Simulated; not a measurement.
# CS: energies up the ladder

The task, for CS: energies up the ladder.

Computed with an electronic-structure code (the levels named in each step, unless a step's input says otherwise).

### 1 The system as given

Bond lengths: C1–S2 1.521 Å.

Structure file:

```xyz
2

C     0.0000    0.0000    0.0000
S     0.0000    0.0000    1.5213
```

### 2 A rough first relaxation, PBE-D4/def2-SVPD

Contents of input.yaml:

```yaml
crystal:
  periodic: [false, false, false]
  atoms:
    - { symbol: C, position_ang: [0.0, 0.0, 0.0] }
    - { symbol: S, position_ang: [0.0, 0.0, 1.52128] }
basis:
  gaussian: { orbitals: def2-SVPD }
hamiltonian:
  xc: pbe
  dispersion: d4
relax:
  f_tol: 0.03
  max_steps: 200
```

Run with:

```console
dft run input.yaml --threads 2 --pin off --max-ram 5120MiB --backend cpu --events-out ev --progress --plain --runs-dir out
```

Further steps of the session: Relaxation, PBE0-D4/def2-TZVPPD; Frequencies, PBE0-D4/def2-TZVPPD; Single point, PBE-D4/def2-TZVPPD; Single point, r2SCAN-D4/def2-TZVPPD; Single point, B3LYP-D4/def2-TZVPPD; Single point, wB97M-V/def2-TZVPPD; Single point, B2PLYP/def2-TZVPPD; Single point, LDA/def2-TZVPPD; Single point, PBE0-D4/def2-SVPD; Single point, PBE-D4/def2-SVPD; Single point, CCSD(T)/def2-TZVPPD; Single point, CCSD(T)/def2-QZVPPD; The anion of multiplicity 2 at the same geometry, PBE0-D4/def2-TZVPPD; The anion of multiplicity 2 at the same geometry, PBE-D4/def2-TZVPPD; The anion of multiplicity 2 at the same geometry, r2SCAN-D4/def2-TZVPPD; The anion of multiplicity 2 at the same geometry, B3LYP-D4/def2-TZVPPD; The anion of multiplicity 2 at the same geometry, wB97M-V/def2-TZVPPD; The anion of multiplicity 2 at the same geometry, B2PLYP/def2-TZVPPD; The anion of multiplicity 2 at the same geometry, CCSD(T)/def2-TZVPPD; The anion of multiplicity 2 at the same geometry, CCSD(T)/def2-QZVPPD.

**Question.** What will these runs give? Wanted: C1–S2 at PBE0-D4/def2-TZVPPD; frequencies at PBE0-D4/def2-TZVPPD; vertical electron affinity, CCSD(T)/CBS.

**Answer**, as computed:

| quantity | value |
| --- | --- |
| C1–S2 at PBE0-D4/def2-TZVPPD | 1.529 Å |
| frequencies at PBE0-D4/def2-TZVPPD | 1331 cm⁻¹ |
| vertical electron affinity, CCSD(T)/CBS | -0.130 eV |

In words: The geometry at PBE0-D4/def2-TZVPPD gives a rotational constant B of 0.8262 cm⁻¹ for the commonest isotopes; measured is 0.817085 cm⁻¹ (a printed reference work, textbook), a miss of +1.1 %. Measured dipole moment of CS: 1.958 D (Liu, Meijer, Perez-Rios, Phys. Chem. Chem. Phys. 22 (2020) 24191). This calculation gives 1.96 D (+0.1 %). That is PBE0-D4/def2-TZVPPD. No mode is imaginary, so the geometry is a minimum. A measured frequency of CS is 1274 cm⁻¹ (a printed reference work, data compilation); the calculated 1331 cm⁻¹ misses it by +4.5 %. The calculated value is harmonic. For the vertical electron affinity, wB97M-V/def2-TZVPPD comes nearest to CCSD(T)/CBS (+0.00 eV) and B3LYP-D4/def2-TZVPPD is farthest (+0.22 eV). A T1 diagnostic of 0.024 (charge +0) lies over the usual mark for one of the runs, a hint of some multireference character there.

**Sources of the measured values.**

Carbon monosulfide is a diatomic molecule, described here in the gas phase. The values are compiled ones from reference works.

The equilibrium distance between carbon and sulfur is given as 1.53 Å [5], and a second compilation puts the bond length at 1.5349 Å [7], which rounds to the same figure. The rotational constant of the vibrational ground state, B₀, is 0.817085 cm⁻¹ [9]. Zero-point vibration makes B₀ smaller, by roughly 0.4 %, than the constant Bₑ that follows from a calculated equilibrium bond length.

The electric dipole moment is listed as 1.958 D [4] and as 1.98 D [5], a difference of about 0.02 D.

For the first ionisation energy, one compilation gives 11.33 ± 0.01 eV [1] and another 11.71 eV [2]. The higher figure is an old one and lies well above the usual value of about 11.3 eV, so the lower is to be preferred. Electron spectroscopy gives a vertical ionisation energy of 11.4 eV for the outermost valence shell [3]; this refers to ionisation at the geometry of the neutral molecule, and is to be compared with a calculation in which the ion is not allowed to relax. The electron affinity is small, at 0.21 eV [6] or 0.20 eV [2].

The energy needed to break the molecule into its atoms is listed as 173.6 ± 3.5 kcal/mol [7], an old value; more recent work places it slightly lower. The proton affinity, which measures the energy released when the gaseous molecule takes up a proton, is 791.5 kJ/mol [8].

Sources

[1] a printed reference work, on ionization potentials of gas-phase molecules
[2] a printed reference work, on absolute electronegativity and hardness of atoms and ligands
[3] a printed reference work, on molecular photoionization in astrophysics and aeronomy
[4] a printed reference work, on electric dipole moments of small molecules
[5] a printed reference work, on bond lengths and dipole moments of small molecules
[6] a printed reference work, on molecular dipole moments, polarizabilities and electron affinities
[7] a printed reference work, on bond lengths and energies of heteronuclear diatomics
[8] a printed reference work, on gas-phase proton affinities of small molecules
[9] a printed reference work, on infrared, rotational and Raman spectroscopy of small molecules

A printed reference work, textbook reports, for the gas of CS: rotational constant 0.817085 cm⁻¹.

Liu, Meijer, Perez-Rios, Phys. Chem. Chem. Phys. 22 (2020) 24191 reports, for the gas of CS: dipole moment 1.958 D.

From a printed reference work, data compilation, for the gas of CS: vibrational band 1274 cm⁻¹.

Run times: 21 of the runs behind this (inputs of 2 atoms) needed 0.68 to 43 s of wall time each (median 7.8 s), on 2 threads of AMD EPYC (Zen 3). For example: PBE0-D4/def2-SVPD single point, 0.68 s; LDA/def2-TZVPPD single point, 0.74 s; B3LYP-D4/def2-TZVPPD single point, 1.6 s; CCSD(T)/def2-TZVPPD single point, 3.3 s; CCSD(T)/def2-QZVPPD single point, 10 s; PBE0-D4/def2-TZVPPD vibrational analysis, 17 s. This isn't a like-for-like benchmark. The hosts were shared, so the times are rough. The program was a development build.
